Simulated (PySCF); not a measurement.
# GeO (SMILES [O]=[Ge]): CAM-B3LYP/cc-pVTZ

Aim: the energy change on altering one bond length of GeO at CAM-B3LYP/cc-pVTZ, from 2 runs. 

The calculation is run with PySCF 2.14.0.

9 further runs of the same task are left out: 3 that didn't finish, 6 set aside as unsound or not needed.

**What is known from experiment.**

Germanium monoxide is a closed-shell diatomic with ten valence electrons, isovalent with CO and SiO, and it has a short, strong and polar multiple bond.

The equilibrium Ge–O distance in the X ¹Σ⁺ ground state, compiled from spectroscopy, is 1.625 Å [2]. Two other reference works give 1.651 Å [3] and 1.650 Å [4] for the gaseous molecule. These are old values, too long by about 0.03 Å, and the shorter distance is the one to set beside a computed equilibrium geometry.

The harmonic wavenumber ωₑ of the ground state is 986.49 cm⁻¹, also a compiled spectroscopic value [2]. The observed stretching fundamental of ⁷⁴Ge¹⁶O in an inert gas matrix is 973 cm⁻¹ [5]. The two are different quantities: anharmonicity lowers the fundamental by roughly 9 cm⁻¹, and the matrix can shift it further. A harmonic calculation therefore belongs beside ωₑ.

For the strength of the bond, reference works give 669 kJ/mol [6] and, in an older compilation, a dissociation energy of 6.89 eV [7]; on a common scale they differ by about 4 kJ/mol. Both are somewhat higher than the later accepted value of roughly 660 kJ/mol. The polarity of the bond appears in a total dipole moment of 3.282 D for the gaseous molecule [1].

The compiled standard entropy of the gas, 219.91 J/(mol K) [8], is an old value, lower than later tables by about 4 J/(mol K).

Sources

[1] a printed reference work, on electric dipole moments of small molecules
[2] a printed reference work, on spectroscopic constants of ground-state diatomic molecules
[3] a printed reference work, on bond energies and lengths of gaseous monoxides
[4] a printed reference work, on bond properties of heteronuclear diatomic molecules
[5] a printed reference work, on vibrational frequencies of diatomic molecules and radicals
[6] a printed reference work, on melting points, boiling points and bond dissociation energies
[7] a printed reference work, on electron affinities and diatomic molecule dissociation energies
[8] a printed reference work, on germanium electrode potentials and thermodynamic data

This is context; the session makes no direct comparison.

### Step 1. The molecule

GeO: 2 atoms, total charge 0, spin state singlet. As SMILES, `[O]=[Ge]`. The coordinates come from a PBE0-D4/def2-TZVP relaxation.

Bond lengths: O1–Ge2 1.623 Å.

### Step 2. The energy at CAM-B3LYP/cc-pVTZ

The input, job.py:

```python
from pyscf import gto, dft

molecule = gto.M(
    atom='O -0.000000 -0.000000 -0.023040; Ge 0.000000 0.000000 1.599530',
    basis='cc-pvtz',
    max_memory=1860,
    verbose=4,
)

mf = dft.RKS(molecule)
mf.xc = 'cam-b3lyp'
mf.grids.level = 5
mf.conv_tol = 1e-10
mf.kernel()
if not mf.converged:
    mf = mf.newton().run(mf.mo_coeff, mf.mo_occ)

energy = mf.e_tot
print('E(%s) = %.9f' % ('CAM-B3LYP', energy))
```

Launch:

```
OMP_NUM_THREADS=1 python job.py
```

The program printed:

```text
PySCF version 2.14.0

[INPUT] num. atoms = 2
[INPUT] num. electrons = 40
[INPUT] charge = 0
[INPUT] spin (= nelec alpha-beta = 2S) = 0
[INPUT] symmetry False subgroup None
[INPUT] Mole.unit = angstrom
[INPUT] Symbol           X                Y                Z      unit          X                Y                Z       unit  Magmom
[INPUT]  1 O      0.000000000000   0.000000000000  -0.023040000000 AA    0.000000000000   0.000000000000  -0.043539289910 Bohr   0.0
[INPUT]  2 Ge     0.000000000000   0.000000000000   1.599530000000 AA    0.000000000000   0.000000000000   3.022673628026 Bohr   0.0

nuclear repulsion = 83.4906142696586
number of shells = 19
number of NR pGTOs = 153
number of NR cGTOs = 73
basis = cc-pvtz
ecp = {}

******** <class 'pyscf.dft.rks.RKS'> ********
method = RKS
initial guess = minao
damping factor = 0
level_shift factor = 0
DIIS = <class 'pyscf.scf.diis.CDIIS'>
diis_start_cycle = 1
diis_space = 8
diis_damp = 0
SCF conv_tol = 1e-10
SCF conv_tol_grad = None
SCF max_cycles = 50
direct_scf = True
direct_scf_tol = 1e-13
XC library pyscf.dft.libxc version 7.0.0
    S. Lehtola, C. Steigemann, M. J.T. Oliveira, and M. A.L. Marques.,  SoftwareX 7, 1–5 (2018)
XC functionals = cam-b3lyp
    T. Yanai, D. P. Tew, and N. C. Handy.,  Chem. Phys. Lett. 393, 51 (2004)
radial grids:
    Treutler-Ahlrichs [JCP 102, 346 (1995); DOI:10.1063/1.469408] (M4) radial grids

becke partition: Becke, JCP 88, 2547 (1988); DOI:10.1063/1.454033
pruning grids: <function nwchem_prune>
grids dens level: 5
symmetrized grids: False
atomic radii adjust function: <function treutler_atomic_radii_adjust>
small_rho_cutoff = 0
Set gradient conv threshold to 1e-05
Initial guess from minao.
tot grids = 87720
init E= -2151.70664166943
  HOMO = -0.341326436070483  LUMO = -0.0730611011669442  gap/eV = 7.29987
cycle= 1 E= -2152.10884468197  delta_E= -0.402  |g|= 1.17  |ddm|= 1.29
  HOMO = -0.120360100059921  LUMO = 0.0406959338936607  gap/eV = 4.38256
cycle= 2 E= -2149.50955425634  delta_E=  2.6  |g|= 3.22  |ddm|= 2.04
  HOMO = -0.364973127882436  LUMO = -0.0521069728758515  gap/eV = 8.51352
cycle= 3 E= -2152.38278531849  delta_E= -2.87  |g|= 0.211  |ddm|= 1.68
  HOMO = -0.352723221917938  LUMO = -0.0370744423895649  gap/eV = 8.58924
cycle= 4 E= -2152.39417846763  delta_E= -0.0114  |g|= 0.108  |ddm|= 0.208
  HOMO = -0.362081086153818  LUMO = -0.0380047615375373  gap/eV = 8.81857
cycle= 5 E= -2152.39566209465  delta_E= -0.00148  |g|= 0.0217  |ddm|= 0.0623
  HOMO = -0.361816677226944  LUMO = -0.0359172377317841  gap/eV = 8.86818
cycle= 6 E= -2152.39574112513  delta_E= -7.9e-05  |g|= 0.00953  |ddm|= 0.0121
  HOMO = -0.362399525745506  LUMO = -0.035977472605981  gap/eV = 8.88240
cycle= 7 E= -2152.39575812211  delta_E= -1.7e-05  |g|= 0.00273  |ddm|= 0.00386
  HOMO = -0.362589924391921  LUMO = -0.0360532116396104  gap/eV = 8.88552
cycle= 8 E= -2152.39575950936  delta_E= -1.39e-06  |g|= 0.000633  |ddm|= 0.00103
  HOMO = -0.362618570037395  LUMO = -0.03604872354076  gap/eV = 8.88642
cycle= 9 E= -2152.39575958924  delta_E= -7.99e-08  |g|= 1.57e-05  |ddm|= 0.000275
  HOMO = -0.362620362437905  LUMO = -0.0360489397457346  gap/eV = 8.88646
cycle= 10 E= -2152.3957595893  delta_E= -5.59e-11  |g|= 1.2e-06  |ddm|= 1.79e-05
  HOMO = -0.362620071044148  LUMO = -0.0360488086176794  gap/eV = 8.88646
Extra cycle  E= -2152.3957595893  delta_E= -4.55e-12  |g|= 2.04e-06  |ddm|= 2.79e-06
converged SCF energy = -2152.3957595893
E(CAM-B3LYP) = -2152.395759589
```

Run time: 14 s. Hardware: 1 thread of Arm Neoverse V1, shared host; peak memory 0.34 GiB.

### Step 3. The distorted shape at the same level

The input, calc.py:

```python
from pyscf import gto, dft

mol = gto.M(
    atom='O -0.000000 -0.000000 -1.970170; Ge 0.000000 0.000000 1.599530',
    verbose=3,
    basis='cc-pvtz',
    max_memory=1860,
)

mf = dft.RKS(mol, xc='cam-b3lyp')
mf.grids.level = 5
mf.conv_tol = 1e-10
mf.kernel()
if not mf.converged:
    mf = mf.newton().run(mf.mo_coeff, mf.mo_occ)

e_tot = mf.e_tot
print('E = %.10f Eh' % e_tot)
```

Launch:

```
OMP_NUM_THREADS=1 python calc.py
```

The program printed:

```text
SCF not converged.
SCF energy = -2152.00653127521
converged SCF energy = -2152.04688538163
E = -2152.0468853816 Eh
```

It took 2 min on 1 thread of Arm Neoverse V1, shared host; peak memory 0.37 GiB.

### Step 4. Results

Level: CAM-B3LYP/cc-pVTZ.

| quantity | value |
| --- | --- |
| first shape: total energy | -2152.39576 Eh |
| first shape: dipole moment | 3.37 D |
| first shape: HOMO energy | -9.87 eV |
| first shape: LUMO energy | -0.98 eV |
| first shape: HOMO–LUMO gap | 8.89 eV |
| distorted shape: total energy | -2152.04689 Eh |
| distorted shape: dipole moment | 6.04 D |
| distorted shape: HOMO energy | -6.83 eV |
| distorted shape: LUMO energy | -3.31 eV |
| distorted shape: HOMO–LUMO gap | 3.53 eV |
| energy change with the O1–Ge2 bond stretched from 1.623 to 3.570 Å | 9.493 eV |

In words: One bond (distorted shape) is far stretched, which a spin-restricted single reference describes badly; a broken-symmetry solution may lie lower. With the O1–Ge2 bond stretched from 1.623 to 3.570 Å the energy rises by 9.49 eV (219 kcal/mol). The first shape isn't relaxed at this level, so the change isn't measured from a minimum. A restricted reference can't describe the breaking bond well at this length.
